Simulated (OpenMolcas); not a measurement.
# HBr (hydrogen bromide), step by step

Aim: a series of 8 runs (HF/ANO-R0, CASSCF(4,3)/ANO-R2, MC-PDFT[ftBLYP](4,3)/ANO-R2, MRCI(4,3)/ANO-R2, DMRG(4,3)/ANO-R2, CASPT2(4,3)/ANO-R2) of HBr (hydrogen bromide). 

The calculation is run with OpenMolcas 26.06.

1 further run of the same task is left out (it didn't finish).

**What is known from experiment.**

Compiled equilibrium bond lengths of gaseous HBr are 0.1414 nm from spectroscopy [12] and 1.4145 Å from microwave spectroscopy [14]; a bond length of 1.41 Å is also tabulated [13]. Rotational constants were obtained from infrared line positions of the gas in an absorption cell, with a grating spectrometer that fully separated the lines of the two bromine isotopes [8]. For H⁷⁹Br, B₀ is 8.3516 ± 0.0001 cm⁻¹ and B₁ is 8.1190 ± 0.0001 cm⁻¹; for H⁸¹Br they are 8.3490 ± 0.0002 and 8.1165 ± 0.0002 cm⁻¹ [8]. The derived equilibrium constant of H⁷⁹Br, Bₑ = 8.4678 ± 0.0001 cm⁻¹ [8], is the one that corresponds to a calculated minimum-energy geometry. A compiled B of 8.46 cm⁻¹ [7] lies close to this equilibrium constant and well above B₀. The same infrared study places the fundamental of H⁷⁹Br at 2558.939 ± 0.001 cm⁻¹, and the first overtone at 5027.378 cm⁻¹ for H⁷⁹Br and 5026.636 cm⁻¹ for H⁸¹Br [8]. It also quotes a third overtone of H⁷⁹Br at 9694.495 cm⁻¹ from earlier photographic work [8]. Anharmonic analysis of the band centres gives a harmonic frequency ωₑ of 2649.855 cm⁻¹ for H⁷⁹Br [8]. Anharmonicity thus lowers the fundamental by about 91 cm⁻¹, and a harmonic calculation belongs beside ωₑ. Of the compiled stretching frequencies, 2558 cm⁻¹ for the vapour [18] matches the fundamental and 2650 cm⁻¹ [12] the harmonic value.

The compiled dissociation energies are 87.5 kcal/mol at 298 K [1], 87 kcal/mol [3] and 362 kJ/mol [2], which agree to within about 4 kJ/mol. A static well depth computed without spin-orbit coupling lies higher than the dissociation energy at absolute zero for two reasons: the zero-point energy of the molecule takes away about 16 kJ/mol, and the spin-orbit stabilisation of the free bromine atom about 15 kJ/mol more. At 298 K, thermal enthalpy restores about 4 kJ/mol. The enthalpy of formation of the gas from the elements is compiled as −36.2 kJ/mol [4, 5] and as −8.66 kcal/mol [6], the same value in different units; at 298 K the reference state of bromine is the liquid, so a calculation that starts from gaseous Br₂ must also include its vaporisation. The permanent dipole moment is compiled as 2.74 × 10⁻³⁰ C m [9], 0.82 D [10] and 0.827 D [11], which agree to about one per cent. Mean polarisability volumes are 3.49 Å³ from molar refraction [16], 3.58 × 10⁻²⁴ cm³ in an older compilation [15] and 3.61 × 10⁻²⁴ cm³ [17]; 1 Å³ equals 10⁻²⁴ cm³, so these values span 0.12 Å³. For the deuterated molecule DBr, the magnitude of the ⁷⁹Br nuclear quadrupole coupling is compiled as 533 MHz [19]. Comparison with a computed electric field gradient also requires the quadrupole moment of the ⁷⁹Br nucleus.

Sources

[1] a printed reference work, on bond dissociation energies of gaseous molecules
[2] a printed reference work, on chemical bonds, bond energies and intermolecular forces
[3] a printed reference work, on electronegativity, bond polarity and oxidation numbers
[4] a printed reference work, on thermochemical and physical properties of inorganic compounds
[5] a printed reference work, on standard thermodynamic data of elements and compounds
[6] a printed reference work, on heats and free energies of formation of compounds
[7] a printed reference work, on rotational energy levels and spectroscopy of linear molecules
[8] "Infrared Spectrum of Hydrobromic Aid" (1960, doi:10.6028/jres.064A.039)
[9] a printed reference work, on preparation and properties of halogens and hydrogen halides
[10] a printed reference work, on bond lengths and dipole moments of small molecules
[11] a printed reference work, on permittivity and dipole moments of gases
[12] a printed reference work, on molecular spectroscopy data for small molecules
[13] a printed reference work, on bond energies and bond lengths of simple molecules
[14] a printed reference work, on bond lengths and angles of gas-phase inorganic molecules
[15] a printed reference work, on heats of formation and intermolecular forces of molecules
[16] a printed reference work, on dipole moments and polarizabilities of small molecules
[17] a printed reference work, on molecular dipole moments, polarizabilities and electron affinities
[18] a printed reference work, on XH stretching frequencies of simple hydrides
[19] a printed reference work, on nuclear quadrupole coupling in diatomic halides

The runs below aren't set against these values.

## Step 1: The molecule

The species is HBr (2 atoms), meant as a singlet with charge 0. As SMILES, `Br`. Geometry: relaxed at PBE0-D4/def2-TZVP.

Bond lengths: Br1–H2 1.420 Å.

## Step 2: The energy at HF/ANO-R0 (sfX2C) (run 1)

File step1.inp:

```
* BrH Hartree-Fock
&gateway
xbas
Br.ANO-R0
H.ANO-R0
End of Basis
zmat
Br1
H2 1 1.420474
End of ZMAT
finite
rx2c
&seward
&scf
prorbitals=1 1
&localisation
occupied
freeze
pipek-mezey
&localisation
fileorb=$Project.LocOrb
virtual
pipek-mezey
```

The run is started by

```sh
$ export MOLCAS_MEM=1860
$ pymolcas step1.inp > step1.log
```

The log of the run:

```text
--- Start Module: gateway ---
[...]
--- Stop Module: gateway /rc=_RC_ALL_IS_WELL_ ---
[...]
      Basis functions           19
[...]
       Convergence after   7 Iterations
[...]
::    Total SCF energy                              -2604.9506765061
[...]
      Total spin, S                                     0.0000000000
[...]
      Total electronic charge=   36.000000
      Total            charge=   -0.000000
[...]
      Dipole Moment (debye):
      Origin of the operator (angstrom)=    0.0000    0.0000    0.0179
                   X=  5.6497E-14               Y=  8.0998E-14               Z=  9.9186E-01           Total=  9.9186E-01
      Quadrupole Moment (debye*angstrom):
[...]
--- Start Module: localisation ---
[...]
--- Stop Module: localisation /rc=_RC_ALL_IS_WELL_ ---
--- Start Module: localisation ---
[...]
--- Stop Module: localisation /rc=_RC_ALL_IS_WELL_ ---
[...]
```

Wall time 3.3 s (1 thread of Intel Xeon Platinum 8259CL at 2.50GHz (Skylake/Cascade Lake), shared host); peak memory 0.37 GiB.

## Step 3: The excited states at CASSCF(4,3)/ANO-R2 (sfX2C, RICD fitting, 3 states averaged) (run 2)

File step2.inp:

```
&gateway
 xbas
 Br.ANO-R0
 H.ANO-R0
 End of Basis
 zmat
 Br1
 H2 1 1.420474
 End of ZMAT
 finite
 rx2c

&seward

&rasscf
 fileorb=$CurrDir/step1.LocOrb
 alter=2
 1 15 17
 1 16 18
 spin=1
 nactel=4 0 0
 inactive=16
 ras2=3
 ciroot=3 3 1
 orblisting=Nothing
>>> COPY $Project.RunFile RUNFIL1
>>> COPY $Project.RasOrb INPORB

&gateway
 xbas
 Br.ANO-R2
 H.ANO-R2
 End of Basis
 zmat
 Br1
 H2 1 1.420474
 End of ZMAT
 ricd
 finite
 rx2c

&seward
>>> COPY $Project.RunFile RUNFIL2

&expbas

&rasscf
 fileorb=$Project.ExpOrb
 spin=1
 nactel=4 0 0
 inactive=16
 ras2=3
 ciroot=3 3 1
 orblisting=Few
 orbappear=Compact
```

The run is started by

```sh
$ export MOLCAS_MEM=1860
$ pymolcas step2.inp > step2.log
```

The log of the run:

```text
--- Start Module: gateway ---
[...]
--- Stop Module: gateway /rc=_RC_ALL_IS_WELL_ ---
[...]
      Basis functions           19
[...]
      Number of active orbitals                  3
[...]
      Spin quantum number                      0.0
[...]
      Active orbitals                            3
[...]
      Number of CSFs                             6
[...]
      Number of root(s) required                 3
[...]
      Convergence after  7 iterations
[...]
      Natural orbitals and occupation numbers for root  1
      sym 1:   1.998905   1.978313   0.022782
      Natural orbitals and occupation numbers for root  2
      sym 1:   1.999971   0.749977   1.250052
      Natural orbitals and occupation numbers for root  3
      sym 1:   1.781774   0.500695   1.717531
      ************************************************************************************************************************
      *                                                    Final results                                                     *
[...]
::    RASSCF root number  1 Total energy:  -2604.96075086
::    RASSCF root number  2 Total energy:  -2604.51664231
::    RASSCF root number  3 Total energy:  -2604.20848226
[...]
      Basis functions           78
[...]
      Convergence after 23 iterations
[...]
      Natural orbitals and occupation numbers for root  1
      sym 1:   1.999517   1.988586   0.011897
      Natural orbitals and occupation numbers for root  2
      sym 1:   1.999858   1.089347   0.910794
      Natural orbitals and occupation numbers for root  3
      sym 1:   1.440501   0.966636   1.592864
[...]
::    RASSCF root number  1 Total energy:  -2605.10274133
::    RASSCF root number  2 Total energy:  -2604.63560610
::    RASSCF root number  3 Total energy:  -2604.31073481
[...]
      Total electronic charge=   36.000000
      Total            charge=   -0.000000
[...]
```

Wall time 28 s (1 thread of Intel Xeon Platinum 8259CL at 2.50GHz (Skylake/Cascade Lake), shared host); peak memory 0.37 GiB.

The roots found:

```csv
excited state,energy (eV)
1,12.711
2,21.552
```

Runs 3 to 7 aren't shown in full; the table further down has their settings and results.

## Step 4: A structure relaxation at CASSCF(4,3)/ANO-R2 (sfX2C, RICD fitting) (run 8)

File step8.inp:

```
&GATEWAY
  XBAS
  Br.ANO-R2
  H.ANO-R2
  End of Basis
  ZMAT
  Br1
  H2 1 1.420474
  End of ZMAT
  RICD
  Finite
  RX2C
>>> COPY $CurrDir/step2.RasOrb $Project.RasOrb
>>> EXPORT MOLCAS_MAXITER=40
>>> Do While

&SEWARD

&RASSCF
  FileOrb
  $Project.RasOrb
  Spin
  1
  Nactel
  4 0 0
  Inactive
  16
  Ras2
  3
  OrbListing
  Nothing
  OrbAppear
  Compact

&SLAPAF
>>> EndDo
```

The run is started by

```sh
$ export MOLCAS_MEM=1860
$ pymolcas step8.inp > step8.log
```

The log of the run:

```text
--- Start Module: gateway ---

                                              &GATEWAY

                       available to each process: 1.9 GB of memory, 1 thread

++    Symmetry information:
      ---------------------

                    Character Table for C1

                             E
                    a        1  x, y, xy, Rz, z, xz, Ry, yz, Rx, I
--

++    Basis set information:
      ----------------------

      Basis set label: BR.ANO-R...6S5P4D2F1G.

[... 190 lines left out ...]
      printout of CI-coefficients larger than  0.05 for root  1
[... 12 lines left out ...]
++    Final optimization conditions:
[... 46 lines left out ...]
      Dipole Moment (debye):
[... 129 lines left out ...]
 Convergence criterion on step/parameter<=: 3.0E-04
[... 47 lines left out ...]
 Convergence not reached yet!
[... 24 lines left out ...]
                    ***************************************
                    *    InterNuclear Distances / bohr    *
                    ***************************************

               1 BR1           2 H2
    1 BR1      0.000000
    2 H2       2.694436        0.000000

                    *******************************************
                    *    InterNuclear Distances / angstrom    *
                    *******************************************

               1 BR1           2 H2
    1 BR1      0.000000
    2 H2       1.425834        0.000000
--

--- Stop Module: slapaf /rc=-6 ---

.########################.
.# Non-zero return code #.
.########################.

    Timing: Wall=23.83 User=22.22 System=1.59
```

It took 24 s on 1 thread of Intel Xeon Platinum 8259CL at 2.50GHz (Skylake/Cascade Lake), shared host; peak memory 0.17 GiB.

The job broke off with an error.

## Step 5: Overview of the runs

```csv
run,level,integral approximation,task,energy (Eh),dipole moment (D) of the reference,wall time
1,HF/ANO-R0 (sfX2C),none,energy,-2604.950677,0.99,3.3 s
2,"CASSCF(4,3)/ANO-R2 (sfX2C, RICD fitting, 3 states averaged)",RICD,excited,-2605.102741,0.82,28 s
3,"MC-PDFT[ftBLYP](4,3)/ANO-R2 (sfX2C, RICD fitting, hybrid share 0.25, 3 states averaged)",RICD,excited,-2606.760996,–,20 s
4,"CASSCF(4,3)/ANO-R2 (sfX2C, RICD fitting, 3 states averaged, root 1)",RICD,gradient,-2605.102741,0.82,26 s
5,"MRCI(4,3)/ANO-R2 (sfX2C, 2 states averaged)",none,excited,-2605.664848,0.84,63 s
6,"DMRG(4,3)/ANO-R2 (sfX2C, RICD fitting, bond dimension 128)",RICD,energy,-2605.119672,0.89,21 s
7,"CASPT2(4,3)/ANO-R2 (sfX2C, RICD fitting, casscf thresholds set, ipea shift 0.25 Eh, pt2 variant RMS, 3 states averaged)",RICD,excited,-2605.282325,0.82,21 s
8,"CASSCF(4,3)/ANO-R2 (sfX2C, RICD fitting)",RICD,optimise,crashed,–,24 s
```

## Step 6: Outcome

| quantity | value |
| --- | --- |
| run 7, CASPT2(4,3)/ANO-R2: energy of the lowest of 3 roots | -2605.28232 Eh |
| run 7, CASPT2(4,3)/ANO-R2: dipole moment (CASSCF density) | 0.82 D |
| run 7, CASPT2(4,3)/ANO-R2: lowest excitation energy within this active space | 11.43 eV |

What this shows: In run 1 the basis is minimal, so the values are rough. All runs together took 3.5 min, the longest 63 s. 1 of the 8 runs did not end normally.
